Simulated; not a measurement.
**GaN: substituted relatives**

An exercise on one series of results from a longer session: the logs are not shown, and one member is left open.

Computed with an electronic-structure code (DFT r2SCAN, scalar-relativistic, plane waves, PAW, unless a step's input says otherwise).

1 further run of the same task is left out (set aside as unsound or not needed).

### The system as given

It takes space group P6_3mc (No. 186, hexagonal). The conventional cell has a = 3.183 Å, b = 3.183 Å, c = 5.184 Å, α = 90.00°, β = 90.00°, γ = 120.00°. Around Ga (site symmetry 3m) lie 4 N at 1.95 Å. N (site symmetry 3m) has 4 Ga at 1.95 Å as nearest neighbours.

Structure file:

```
Ga N
1.0
     3.18310    0.00000    0.00000
    -1.59155    2.75664    0.00000
     0.00000    0.00000    5.18358
Ga N
2 2
Direct
  0.66667 0.33333 0.49911
  0.33333 0.66667 0.99911
  0.66667 0.33333 0.87589
  0.33333 0.66667 0.37589
```

It goes back to an entry of the Materials Project.

This cell was relaxed beforehand with the same method: volume 11.37 Å³/atom, gap on the mesh 2.35 eV.

The first run:

The input, input.yaml:

```yaml
crystal:
  lattice:
    - [3.172613253, 0.0, 0.0]
    - [-1.5863066265, 2.7475636735, 0.0]
    - [0.0, 0.0, 5.1665105932]
  atoms:
    - { symbol: Al, position: [0.6666666667, 0.3333333333, 0.4991072756] }
    - { symbol: Al, position: [0.3333333333, 0.6666666667, 0.9991072756] }
    - { symbol: "N", position: [0.6666666667, 0.3333333333, 0.8758927244] }
    - { symbol: "N", position: [0.3333333333, 0.6666666667, 0.3758927244] }
basis:
  ecutwfc: 500
kpoints:
  mp_grid: { grid: [6, 6, 4] }
hamiltonian:
  xc: r2scan
scf:
  occupations: { method: gaussian, width: 0.1 }
output:
  forces: true
  stress: true
  eigenvalues: true
```

Started as:

```
$ dft run input.yaml --threads 1 --pin off --max-ram 2560MiB --backend cpu --events-out ev --progress --plain --runs-dir out
```

Steps of the session up to this table: Quick check of gap, pressure and forces (AlN); Rough relaxation on the coarse mesh (AlN); The relaxation (AlN); The gap over the whole zone (AlN).

One table of the session follows, with a row left open; its other results are not shown here.

It belongs to the step «The crystals compared». Lengths are those of the vectors of the cell that was run:

| swap | volume (Å³/atom) | a (Å) | b (Å) | c (Å) |
| --- | --- | --- | --- | --- |
| none | 11.37 | 3.183 | 3.183 | 5.184 |
| Ga → B, N → Bi | 20.63 | 3.865 | 3.865 | 6.377 |
| Ga → In, N → As | ? | ? | ? | ? |
| N → Sb | 28.82 | 4.321 | 4.321 | 7.130 |
| Ga → Al | 10.40 | 3.107 | 3.107 | 4.979 |

Estimate the missing values for Ga → In, N → As.

The run gave: volume (Å³/atom): 28.48; a (Å): 4.307; b (Å): 4.307; c (Å): 7.091. In the column «volume (Å³/atom)» it lies between Ga → B, N → Bi (20.63) and N → Sb (28.82).

Lengths are those of the computed cell. Rows of earlier swaps come from the sessions before.

Cost: 12 timed runs behind this (inputs of 4 atoms) took 2.5 s to 3.3 min of wall time each (median 50 s), on one thread of various AMD EPYC, Arm Neoverse and Intel Xeon processors. Among them: r2SCAN single point, 2.5 s; r2SCAN cell relaxation (6 runs), 12 s to 3.3 min each. This isn't a like-for-like benchmark. The hosts were shared with other jobs. The program was a development build.
